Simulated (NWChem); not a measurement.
# SO3 (sulfur trioxide): levels of theory compared

Wanted: a comparison of 6 runs (HF/STO-3G, HF/3-21G, HF/6-31G, HF/def2-SVP, M06-2X/6-311+G**, PBE/6-311+G**) of SO3 (sulfur trioxide). 

Program for the calculation: NWChem 7.3.0.

1 further run of the same task is left out (set aside as unsound or not needed). Runs told in other sessions of the task aren't counted.

**Experimental background.**

Sulfur trioxide, SO₃, free molecule

The free SO₃ molecule is planar with D₃h symmetry, its three equivalent S–O bonds having strong multiple-bond character and a length of 1.4198 Å from infrared spectroscopy, a compiled value [8]. Removing one oxygen atom to leave SO₂ takes 342.7 kJ/mol in a reference compilation [7]. A static well depth exceeds the zero-kelvin dissociation energy by roughly 14 kJ/mol, the zero-point energy lost when the bond breaks.

For formation of the gas from the elements, reference works give enthalpies of −94.6 kcal/mol at 298.16 K [1], −94.39 kcal/mol at 298.15 K [2] and −395.4 kJ/mol [3]; these agree to within about 1 kJ/mol. The compiled standard molar entropy of the gas is 256.65 J/(mol K) at 298.15 K [4].

The electrons are firmly held, with a compiled first ionisation energy of 12.82 eV [6]. The oxygen atoms are only weakly basic: the compiled proton affinity is 588.3 kJ/mol [5], well below that of water.

The asymmetric stretch ν₃ is represented by an infrared band at 1396 cm⁻¹, assigned to SO₃ in an SO₂-containing mixed ice irradiated with soft X-rays at 50 K [9]. The same table also lists the band for unirradiated ice at 90 K [9], which makes its assignment to an irradiation product uncertain. It belongs in any case to a molecule in ice, and is a poor reference for the free molecule.

Sources

[1] a printed reference work, on thermodynamic properties and molecular dipole moments tables
[2] a printed reference work, on heats and free energies of formation of compounds
[3] a printed reference work, on standard thermodynamic properties of inorganic and organic substances
[4] a printed reference work, on thermochemical data of inorganic oxides and sulfates
[5] a printed reference work, on gas-phase proton affinities of small molecules
[6] a printed reference work, on ionisation energies of gas-phase atoms and small molecules
[7] a printed reference work, on melting points, boiling points and bond dissociation energies
[8] a printed reference work, on gas-phase molecular structures of inorganic molecules
[9] "The effect of broadband soft X-rays in SO2-containing ices: Implication on the photochemistry of ices towards young stellar objects" (2015, arXiv:1509.00237)

The runs below aren't set against these values.

## 1. The structure to begin with

The species is SO3 (4 atoms), meant as a singlet with charge 0. As SMILES, `O=S(=O)=O`. Geometry: relaxed at PBE0-D4/def2-TZVP.

Bond lengths: O1–S2 1.419 Å, S2–O3 1.419 Å, S2–O4 1.419 Å. Angles: O1–S2–O3 120.0°, O1–S2–O4 120.0°, O3–S2–O4 120.0°.

## 2. Energy and gradient at HF/STO-3G (run 1)

Contents of run.py:

```python
from ase import Atoms
from ase.calculators.nwchem import NWChem

molecule = Atoms('OSOO', positions=[
    [-1.121570, -0.684610, 0.536720],
    [0.000010, -0.000030, -0.000040],
    [1.308940, -0.327680, 0.440460],
    [-0.187380, 1.012320, -0.977150],
])

calc = NWChem(
    label='test',
    theory='scf',
    memory='2200 mb',
    basis='STO-3G',
    basispar='spherical bse',
    scf={'nopen': '0', 'rhf': None, 'thresh': '1e-08', 'maxiter': '80'},
)
molecule.calc = calc

forces = molecule.get_forces()
print(f"energy = {molecule.get_potential_energy():.6f} eV")
print("forces (eV/A):")
for s, f in zip(molecule.symbols, forces):
    print(f"{s:2s} {f[0]:10.5f} {f[1]:10.5f} {f[2]:10.5f}")
print("dipole (e A):", molecule.get_dipole_moment().round(4))
```

Run with:

```sh
$ export ASE_NWCHEM_COMMAND="nwchem PREFIX.nwi > PREFIX.nwo"
$ python run.py
```

Standard output:

```text
energy = -16714.153934 eV
forces (eV/A):
O    -8.65726   -5.28423    4.14302
S    -0.00031   -0.00046   -0.00098
O    10.10377   -2.52914    3.40003
O    -1.44625    7.81384   -7.54202
dipole (e A): [ 0.     -0.     -0.0001]
```

The calculator wrote test.nwi:

```
title "test"

permanent_dir test

scratch_dir test

start test

geometry units angstrom nocenter noautosym noautoz
  O  -1.1215700000000000e+00 -6.8461000000000005e-01 5.3671999999999997e-01
  S  1.0000000000000001e-05 -3.0000000000000001e-05 -4.0000000000000003e-05
  O  1.3089400000000000e+00 -3.2768000000000003e-01 4.4046000000000002e-01
  O  -1.8737999999999999e-01 1.0123200000000001e+00 -9.7714999999999996e-01
end

memory 2200 mb

basis spherical bse noprint
   * library STO-3G
end

scf
  nopen 0
  rhf
  thresh 1e-08
  maxiter 80
end

task scf gradient
```

test.nwo (excerpt; [...] marks lines left out):

```text
[...]
      One-electron energy =  -1217.459723896784
[... 1 line left out ...]
 Nuclear repulsion energy =    184.488967721736
[... 32 lines left out ...]
                       ROHF Final Molecular Orbital Analysis
[... 147 lines left out ...]
     1   1 0 0      0.000033      0.000000      0.000151
[...]
  wavefunction    =   RHF
                         RHF ENERGY GRADIENTS
    atom               coordinates                        gradient
                 x          y          z           x          y          z
   1 O      -2.119460  -1.293725   1.014254    0.168357   0.102762  -0.080569
   2 S       0.000019  -0.000057  -0.000076    0.000006   0.000009   0.000019
   3 O       2.473538  -0.619225   0.832349   -0.196487   0.049184  -0.066120
   4 O      -0.354097   1.913007  -1.846546    0.028125  -0.151955   0.146669
[...]
```

Run time: 3 s. Hardware: 1 thread of Intel Xeon Platinum 8259CL at 2.50GHz (Skylake/Cascade Lake), shared host; peak memory 0.1 GiB.

## 3. Energy and gradient at HF/3-21G (run 2)

Contents of mol.nw:

```
start mol
memory 2200 mb
charge 0

geometry units angstrom noautosym nocenter noautoz
 O       -1.121570      -0.684610       0.536720
 S        0.000010      -0.000030      -0.000040
 O        1.308940      -0.327680       0.440460
 O       -0.187380       1.012320      -0.977150
end

basis "ao basis" spherical bse
 * library 3-21G
end

scf
 thresh 1e-08
 maxiter 80
end

task scf gradient
```

Run with:

```sh
$ nwchem mol.nw > mol.out
```

Standard output:

```text
[...]
  functions       =    40
[...]
  wavefunction    = RHF
[...]
         Total SCF energy =   -618.553634399827
      One-electron energy =  -1218.046656906857
      Two-electron energy =    415.004054785294
 Nuclear repulsion energy =    184.488967721736
        Time for solution =      1.5s
[...]
                         RHF ENERGY GRADIENTS
    atom               coordinates                        gradient
                 x          y          z           x          y          z
   1 O      -2.119460  -1.293725   1.014254    0.128168   0.078234  -0.061333
   2 S       0.000019  -0.000057  -0.000076    0.000009  -0.000002   0.000006
   3 O       2.473538  -0.619225   0.832349   -0.149585   0.037445  -0.050332
   4 O      -0.354097   1.913007  -1.846546    0.021408  -0.115677   0.111659
[...]
```

Wall time 2.5 s (1 thread of Intel Xeon Platinum 8259CL at 2.50GHz (Skylake/Cascade Lake), shared host); peak memory 0.1 GiB.

## 4. Energy and forces at HF/6-31G (run 3)

Contents of run.py:

```python
from ase import Atoms
from ase.calculators.nwchem import NWChem

mol = Atoms('OSOO', positions=[
    [-1.121570, -0.684610, 0.536720],
    [0.000010, -0.000030, -0.000040],
    [1.308940, -0.327680, 0.440460],
    [-0.187380, 1.012320, -0.977150],
])

calc = NWChem(
    label='job',
    theory='scf',
    memory='2200 mb',
    basis='6-31G',
    basispar='spherical bse',
    scf={'nopen': '0', 'rhf': None, 'thresh': '1e-08', 'maxiter': '80'},
)
mol.calc = calc

forces = mol.get_forces()
print("Total energy (eV):", round(mol.get_potential_energy(), 6))
print("forces (eV/A):")
for s, f in zip(mol.symbols, forces):
    print(f"{s:2s} {f[0]:10.5f} {f[1]:10.5f} {f[2]:10.5f}")
print("dipole (e A):", mol.get_dipole_moment().round(4))
```

Run with:

```sh
$ export ASE_NWCHEM_COMMAND="nwchem PREFIX.nwi > PREFIX.nwo"
$ python run.py
```

Standard output:

```text
Total energy (eV): -16913.504877
forces (eV/A):
O    -7.76576   -4.74019    3.71627
S    -0.00036   -0.00010   -0.00057
O     9.06335   -2.26879    3.04974
O    -1.29722    7.00903   -6.76545
dipole (e A): [ 0.     -0.0001 -0.0001]
```

The calculator wrote job.nwi:

```
title "job"

permanent_dir job

scratch_dir job

start job

geometry units angstrom nocenter noautosym noautoz
  O  -1.1215700000000000e+00 -6.8461000000000005e-01 5.3671999999999997e-01
  S  1.0000000000000001e-05 -3.0000000000000001e-05 -4.0000000000000003e-05
  O  1.3089400000000000e+00 -3.2768000000000003e-01 4.4046000000000002e-01
  O  -1.8737999999999999e-01 1.0123200000000001e+00 -9.7714999999999996e-01
end

memory 2200 mb

basis spherical bse noprint
   * library 6-31G
end

scf
  nopen 0
  rhf
  thresh 1e-08
  maxiter 80
end

task scf gradient
```

job.nwo (excerpt; [...] marks lines left out):

```text
[...]
      One-electron energy =  -1220.503260635544
[... 1 line left out ...]
 Nuclear repulsion energy =    184.488967721736
[... 38 lines left out ...]
                       ROHF Final Molecular Orbital Analysis
[... 196 lines left out ...]
     1   1 0 0      0.000046      0.000000      0.000151
[...]
  wavefunction    =   RHF
                         RHF ENERGY GRADIENTS
    atom               coordinates                        gradient
                 x          y          z           x          y          z
   1 O      -2.119460  -1.293725   1.014254    0.151020   0.092182  -0.072270
   2 S       0.000019  -0.000057  -0.000076    0.000007   0.000002   0.000011
   3 O       2.473538  -0.619225   0.832349   -0.176254   0.044121  -0.059308
   4 O      -0.354097   1.913007  -1.846546    0.025227  -0.136304   0.131567
[...]
```

Wall time 7.8 s (1 thread of Intel Xeon Platinum 8259CL at 2.50GHz (Skylake/Cascade Lake), shared host); peak memory 0.099 GiB.

Runs 4 to 5 aren't shown in full; the table further down has their settings and results.

## 5. Energy and gradient at PBE/6-311+G(d,p) (run 6)

Contents of geom.xyz:

```xyz
4
O3S PBE
O     -1.121570    -0.684610     0.536720
S      0.000010    -0.000030    -0.000040
O      1.308940    -0.327680     0.440460
O     -0.187380     1.012320    -0.977150
```

Contents of run.py:

```python
from ase.io import read
from ase.calculators.nwchem import NWChem

atoms = read('geom.xyz')

calc = NWChem(
    label='geom',
    theory='dft',
    memory='2200 mb',
    basis='6-311+G**',
    basispar='spherical bse',
    dft={'xc': 'xpbe96 cpbe96', 'mult': '1', 'grid': 'fine', 'convergence': 'energy 1e-08', 'iterations': '100', 'mulliken': None},
)
atoms.calc = calc

forces = atoms.get_forces()
e = atoms.get_potential_energy()
print(f"E = {e:.6f} eV")
print("forces (eV/A):")
for s, f in zip(atoms.symbols, forces):
    print(f"{s:2s} {f[0]:10.5f} {f[1]:10.5f} {f[2]:10.5f}")
print("dipole (e A):", atoms.get_dipole_moment().round(4))
```

Run with:

```sh
$ export ASE_NWCHEM_COMMAND="nwchem PREFIX.nwi > PREFIX.nwo"
$ python run.py
```

Standard output:

```text
E = -16965.449413 eV
forces (eV/A):
O    -2.33014   -1.42249    1.11493
S    -0.00041    0.00057    0.00026
O     2.71961   -0.68083    0.91485
O    -0.38906    2.10275   -2.02999
dipole (e A): [ 0. -0. -0.]
```

The calculator wrote geom.nwi:

```
title "geom"

permanent_dir geom

scratch_dir geom

start geom

geometry units angstrom nocenter noautosym noautoz
  O  -1.1215700000000000e+00 -6.8461000000000005e-01 5.3671999999999997e-01
  S  1.0000000000000001e-05 -3.0000000000000001e-05 -4.0000000000000003e-05
  O  1.3089400000000000e+00 -3.2768000000000003e-01 4.4046000000000002e-01
  O  -1.8737999999999999e-01 1.0123200000000001e+00 -9.7714999999999996e-01
end

memory 2200 mb

basis spherical bse noprint
   * library 6-311+G**
end

dft
  xc xpbe96 cpbe96
  mult 1
  grid fine
  convergence energy 1e-08
  iterations 100
  mulliken
end

task dft gradient
```

geom.nwo (excerpt; [...] marks lines left out):

```text
[...]
         Total DFT energy =     -623.468771423255
[...]
  wavefunction    = closed shell
                         DFT ENERGY GRADIENTS
    atom               coordinates                        gradient
                 x          y          z           x          y          z
   1 O      -2.119460  -1.293725   1.014254    0.045314   0.027663  -0.021682
   2 S       0.000019  -0.000057  -0.000076    0.000008  -0.000011  -0.000005
   3 O       2.473538  -0.619225   0.832349   -0.052888   0.013240  -0.017791
   4 O      -0.354097   1.913007  -1.846546    0.007566  -0.040892   0.039477
[...]
```

It took 28 s on 1 thread of Intel Xeon Platinum 8259CL at 2.50GHz (Skylake/Cascade Lake), shared host; peak memory 0.12 GiB.

## 6. All runs side by side

| run | level | iteration cap | module | energy (Eh) | dipole moment (D) | HOMO energy (eV) | LUMO energy (eV) | wall time |
| --- | --- | --- | --- | --- | --- | --- | --- | --- |
| 1 | HF/STO-3G | 80 | scf | -614.233833 | 0.00 | -9.57 | 4.20 | 3 s |
| 2 | HF/3-21G | 80 | scf | -618.553634 | 0.00 | -14.79 | 0.37 | 2.5 s |
| 3 | HF/6-31G | 80 | scf | -621.559845 | 0.00 | -15.47 | -0.56 | 7.8 s |
| 4 | HF/def2-SVP | 80 | scf | -621.673224 | 0.00 | -14.58 | 1.44 | 8.1 s |
| 5 | M06-2X/6-311+G** | 100 | dft | -623.733046 | 0.00 | -11.88 | -1.82 | 28 s |
| 6 | PBE/6-311+G** | 100 | dft | -623.468771 | 0.00 | -8.30 | -3.62 | 28 s |

## 7. What came out

| quantity | value |
| --- | --- |
| run 6: total energy | -623.46877 Eh |
| run 6: dipole moment | 0.00 D |
| run 6: HOMO energy | -8.30 eV |
| run 6: LUMO energy | -3.62 eV |
| run 6: HOMO–LUMO gap | 4.69 eV |
| run 6: largest force on an atom | 2.949 eV/Å |

**Reading.** The HOMO–LUMO gap runs from 4.69 eV (PBE/6-311+G**) to 16.02 eV (HF/def2-SVP). The two ends differ in method and basis. Totals of different functionals can't be ranked against each other. In run 1 the basis is minimal, so the values are rough. All runs together took 77 s, the longest 28 s.
